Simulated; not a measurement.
**CaF: levels of theory**

Aim: for CaF, compare levels of theory.

Computed with an electronic-structure code (DFT unrestricted PBE0, scalar-relativistic (X2C), Gaussian basis aug-cc-pwCVTZ, aug-cc-pwCVTZ-X2C-on-Ca, and further levels as typed in the inputs, unless a step's input says otherwise).

**What is known from experiment.**

CaF is a diatomic radical with a ²Σ⁺ ground state. Millimetre and submillimetre absorption by the gas, made by reacting metal vapour with fluorine atoms, gives a compiled rotational constant B₀ of 10.2675 GHz for the main isotopologue [7]. This constant includes zero-point vibration; the equilibrium constant is larger by roughly 0.04 GHz. A compiled equilibrium bond length of 1.967 Å from ultraviolet spectroscopy [4] is too long, by roughly 0.015 Å, to agree with this rotational constant.

Compiled energies for separation into Ca and F are 125 kcal/mol [6] and 127 kcal/mol [5]. Zero-point energy places the dissociation energy at 0 K roughly 0.8 kcal/mol below the depth of the potential well. The compiled enthalpy of formation of the gas is −65.0 kcal/mol at 298.15 K and −64.76 kcal/mol at 0 K [1].

The compiled electronic g-values, expressed as differences from 2, are (20 ± 5) × 10⁻⁴ parallel to the axis and (0 ± 10) × 10⁻⁴ perpendicular to it [3]; they probably come from molecules isolated in a solid matrix, not from the free gas. Because the reference is 2, the parallel value agrees with that of the free electron.

In the lowest level of A ²Π₁/₂ (v′ = 0), the ¹⁹F hyperfine interval between F = 1 and F = 0 is 4.8 ± 1.1 MHz, obtained by fitting a model to laser-induced fluorescence measured over a range of intensities in a pulsed supersonic beam [2].

Sources

[1] a printed reference work, on thermochemical properties of cadmium and calcium compounds
[2] "Lifetime of the A(v'=0) state and Franck-Condon factor of the A-X(0-0) transition of CaF measured by the saturation of laser-induced fluorescence" (2008, arXiv:0809.1150)
[3] a printed reference work, on relativistic calculation of molecular electronic g-tensors
[4] a printed reference work, on gas-phase structures of small inorganic molecules
[5] a printed reference work, on bond energies and atomization of binary compounds
[6] a printed reference work, on flame atomization and dissociation of metal compounds
[7] a printed reference work, on millimeter-wave rotational spectroscopy of metal-containing small molecules

This is context; the session makes no direct comparison.

## (1) Starting point

Bond lengths: Ca1–F2 1.950 Å.

Coordinates:

```xyz
2

Ca    0.0000    0.0000    0.0000
F     0.0000    0.0000    1.9500
```

## (2) Relaxing the atoms: CaF

Input file input.yaml:

```yaml
relax:
  f_tol: 0.001
  max_steps: 200
crystal:
  periodic: [false, false, false]
  atoms:
    - { symbol: Ca, position_ang: [0.0, 0.0, 0.0] }
    - { symbol: F, position_ang: [0.0, 0.0, 1.95] }
magnetization:
  spin_polarized: true
  initial_magnetization: 1
basis:
  gaussian: { orbitals: aug-cc-pwCVTZ_aug-cc-pwCVTZ-X2C-on-Ca.json }
hamiltonian:
  xc: pbe0
  pseudopotentials: { relativity: scalar }
```

Run with:

```console
> dft run input.yaml --threads 8 --pin off --max-ram 20480MiB --backend cpu --events-out ev --progress --plain --runs-dir out
```

Output, cut to the lines that bear on the results:

```text
Warning: RAYON_NUM_THREADS=8 ignored (pool sized by the plan → 8); use --threads N
[...]
Functional definition: PBE0
[...]
772 factors; their error is unknown
[...]
mean field -21231.65092484 eV, -780.2487801580 hartree, gradient 4.3e-5 eV, S^2 0.750167; 0 other end points of the search recorded, 0 dependent functions left out
[...]
reference -21231.65096225 eV, -780.2487815327 hartree; 15, 14 occupied and 128, 129 virtual orbitals, 772 factors
relax step   1: F+E_penalty+E_count = -21231.65092484 eV  Δ(F+E_penalty+E_count) = +0.000e0 eV  max|allowed force component| = 2.288e-1 eV/Å  Δτ_max = 0.0000 Å  (34 SCF iters, accepted)
[...]
relax step   3: F+E_penalty+E_count = -21231.65254636 eV  Δ(F+E_penalty+E_count) = -1.949e-4 eV  max|allowed force component| = 1.247e-3 eV/Å  Δτ_max = 0.0025 Å  (38 SCF iters, accepted)
[...]
relax step   4: F+E_penalty+E_count = -21231.65254637 eV  Δ(F+E_penalty+E_count) = -8.346e-9 eV  max|allowed force component| = 8.439e-4 eV/Å  Δτ_max = 0.0001 Å  (26 SCF iters, accepted)
772 factors; their error is unknown
mean field -21231.65254637 eV, -780.2488397480 hartree, gradient 1.3e-5 eV, S^2 0.750168; 1 other end points of the search recorded, 0 dependent functions left out
[...]
reference -21231.65258389 eV, -780.2488411270 hartree; 15, 14 occupied and 128, 129 virtual orbitals, 772 factors
Total energy: -21231.65258389 eV, -780.2488411270 hartree
Relativity: scalar
Atom 0 at     0.000000     0.000000     0.006986 Å, force     0.000000     0.000000     0.000844 eV/Å
Atom 1 at    -0.000000    -0.000000     1.943014 Å, force    -0.000000    -0.000000    -0.000844 eV/Å
Dipole moment:    -0.000000    -0.000000    -0.577284 e Å
```

Run time: 5.5 s. Hardware: 8 threads of Arm Neoverse V1, shared host; peak memory 0.31 GiB.

Step by step:

```csv
step,energy from step 1 (eV),largest force component (eV/Å)
1,0.0000,0.2288
2,-0.0014,0.0805
3,-0.0016,0.0012
4,-0.0016,0.0008
```

Step 1 is the start.

Before: Bond lengths: Ca1–F2 1.950 Å.

After: Bond lengths: Ca1–F2 1.936 Å.

## (3) Relaxing the atoms: MP2 on unrestricted Hartree-Fock (X2C), Gaussian basis aug-cc-pwCVTZ, aug-cc-pwCVTZ-X2C-on-Ca

input.yaml, as its differences from that of step 2:

```diff
@@ -14,3 +14,6 @@
 hamiltonian:
-  xc: pbe0
+  xc: hf
   pseudopotentials: { relativity: scalar }
+correlation:
+  method: mp2
+  frozen_orbitals: { Ca: 5, F: 1 }
```

Run with:

```console
> dft run input.yaml --threads 8 --pin off --max-ram 20480MiB --backend cpu --events-out ev --progress --plain --runs-dir out
```

Output, cut to the lines that bear on the results:

```text
Warning: RAYON_NUM_THREADS=8 ignored (pool sized by the plan → 8); use --threads N
[...]
Functional definition: HF
[...]
915 factors; integrals over basis functions are off by at most 2.8e-4 eV
[...]
mean field -21205.32002959 eV, -779.2811376054 hartree, gradient 2.9e-6 eV, S^2 0.750275; 0 other end points of the search recorded, 0 dependent functions left out
6 core orbitals not correlated: weight in the atoms' cores, before any rotation towards them, 1.000 or more for the frozen orbitals, at most 0.000 for the correlated occupied ones
reference -21205.32002959 eV, -779.2811376054 hartree; 9, 8 occupied and 128, 129 virtual orbitals, 915 factors
second order -14.29474549 eV of doubles, -0.00000000 eV of singles
[...]
relax step   1: F+E_penalty+E_count = -21219.61477509 eV  Δ(F+E_penalty+E_count) = +0.000e0 eV  max|allowed force component| = 2.674e-1 eV/Å  Δτ_max = 0.0000 Å  (37 SCF iters, accepted)
[...]
915 factors; integrals over basis functions are off by at most 2.8e-4 eV
mean field -21205.32595699 eV, -779.2813554331 hartree, gradient 2.4e-6 eV, S^2 0.750274; 1 other end points of the search recorded, 0 dependent functions left out
6 core orbitals not correlated: weight in the atoms' cores, before any rotation towards them, 1.000 or more for the frozen orbitals, at most 0.000 for the correlated occupied ones
reference -21205.32595699 eV, -779.2813554331 hartree; 9, 8 occupied and 128, 129 virtual orbitals, 915 factors
second order -14.29098123 eV of doubles, -0.00000000 eV of singles
[...]
Total energy: -21219.61693822 eV, -779.8065393066 hartree
Relativity: scalar
Atom 0 at    -0.000000    -0.000000    -0.008192 Å, force     0.000000     0.000000    -0.000003 eV/Å
Atom 1 at     0.000000     0.000000     1.958192 Å, force    -0.000000    -0.000000     0.000003 eV/Å
Dipole moment:    -0.000000    -0.000000    -0.656683 e Å
Checks for a lower state left out: cluster_reference
```

Run time: 8.5 s. Hardware: 8 threads of Arm Neoverse V1, shared host; peak memory 0.72 GiB.

The steps of the relaxation:

| step | energy from step 1 (eV) | largest force component (eV/Å) |
| --- | --- | --- |
| 1 | 0.0000 | 0.2674 |
| 2 | -0.0019 | 0.0898 |
| 3 | -0.0022 | 0.0014 |
| 4 | -0.0022 | 0.0000 |

Step 1 is the start.

Before: Bond lengths: Ca1–F2 1.950 Å.

After: Bond lengths: Ca1–F2 1.966 Å.

## (4) Relaxing the atoms: CCSD(T) on unrestricted Hartree-Fock (X2C), Gaussian basis aug-cc-pwCVTZ, aug-cc-pwCVTZ-X2C-on-Ca

input.yaml, as its differences from that of step 3:

```diff
@@ -17,3 +17,3 @@
 correlation:
-  method: mp2
+  method: ccsd_t
   frozen_orbitals: { Ca: 5, F: 1 }
```

Run with:

```console
> dft run input.yaml --threads 8 --pin off --max-ram 20480MiB --backend cpu --events-out ev --progress --plain --runs-dir out
```

Output, cut to the lines that bear on the results:

```text
Warning: RAYON_NUM_THREADS=8 ignored (pool sized by the plan → 8); use --threads N
[...]
[... 1 set-up line as earlier in the session ...]
[...]
915 factors; integrals over basis functions are off by at most 2.8e-4 eV
[...]
mean field -21205.32002959 eV, -779.2811376054 hartree, gradient 2.9e-6 eV, S^2 0.750275; 1 other end points of the search recorded, 0 dependent functions left out
determinant -21205.32002959 eV, -779.2811376054 hartree, with singles and doubles -21219.97389825 eV, -779.8196573459 hartree
determinant -21203.34372058 eV, -779.2085095889 hartree, with singles and doubles -21217.91060954 eV, -779.7438328843 hartree
6 core orbitals not correlated: weight in the atoms' cores, before any rotation towards them, 1.000 or more for the frozen orbitals, at most 0.000 for the correlated occupied ones
reference -21205.32002959 eV, -779.2811376054 hartree; 9, 8 occupied and 128, 129 virtual orbitals, 915 factors
[...]
determinant -21205.32598696 eV, -779.2813565344 hartree, with singles and doubles -21219.97653165 eV, -779.8197541214 hartree
determinant -21203.34280550 eV, -779.2084759602 hartree, with singles and doubles -21217.90779033 eV, -779.7437292800 hartree
6 core orbitals not correlated: weight in the atoms' cores, before any rotation towards them, 1.000 or more for the frozen orbitals, at most 0.000 for the correlated occupied ones
reference -21205.32598696 eV, -779.2813565344 hartree; 9, 8 occupied and 128, 129 virtual orbitals, 915 factors
second order -14.29095112 eV of doubles, -0.00000000 eV of singles
[...]
cycle  13  -14.63234751 eV  change    1.1e-6 eV  update   9.2e-7
[...]
perturbative correction -0.45766541 eV, -0.0168188936 hartree
[...]
Total energy: -21220.41599987 eV, -779.8359042808 hartree
Relativity: scalar
Atom 0 at    -0.000000     0.000000    -0.008261 Å, force     0.000000     0.000000    -0.000004 eV/Å
Atom 1 at     0.000000    -0.000000     1.958261 Å, force    -0.000000    -0.000000     0.000004 eV/Å
Dipole moment:    -0.000000    -0.000000    -0.656018 e Å
```

Run time: 6.3 min. Hardware: 8 threads of Arm Neoverse V1, shared host; peak memory 4 GiB.

The steps of the relaxation:

| step | energy from step 1 (eV) | largest force component (eV/Å) |
| --- | --- | --- |
| 1 | 0.0000 | 0.2738 |
| 2 | -0.0020 | 0.0891 |
| 3 | -0.0022 | 0.0014 |
| 4 | -0.0022 | 0.0000 |

Step 1 is the start.

Before: Bond lengths: Ca1–F2 1.950 Å.

After: Bond lengths: Ca1–F2 1.967 Å.

## (5) Summary of results

```
step                                                                                              level  energy (eV)  charge  2S+1 typed  ⟨S²⟩  dipole (D)  bond (Å)     time
   2                     unrestricted PBE0 (X2C), Gaussian basis aug-cc-pwCVTZ, aug-cc-pwCVTZ-X2C-on-Ca   -21231.653       0           2  0.75        2.77     1.936    5.5 s
   3      MP2 on unrestricted Hartree-Fock (X2C), Gaussian basis aug-cc-pwCVTZ, aug-cc-pwCVTZ-X2C-on-Ca   -21219.617       0           2  0.75        3.15     1.966    8.5 s
   4  CCSD(T) on unrestricted Hartree-Fock (X2C), Gaussian basis aug-cc-pwCVTZ, aug-cc-pwCVTZ-X2C-on-Ca   -21220.416       0           2  0.75        3.15     1.967  6.3 min
```

Totals of different systems or levels have different zeros; only balanced differences at one level mean anything.

What this shows: The rows set the runs side by side; convergence of the settings was not tested in this session.
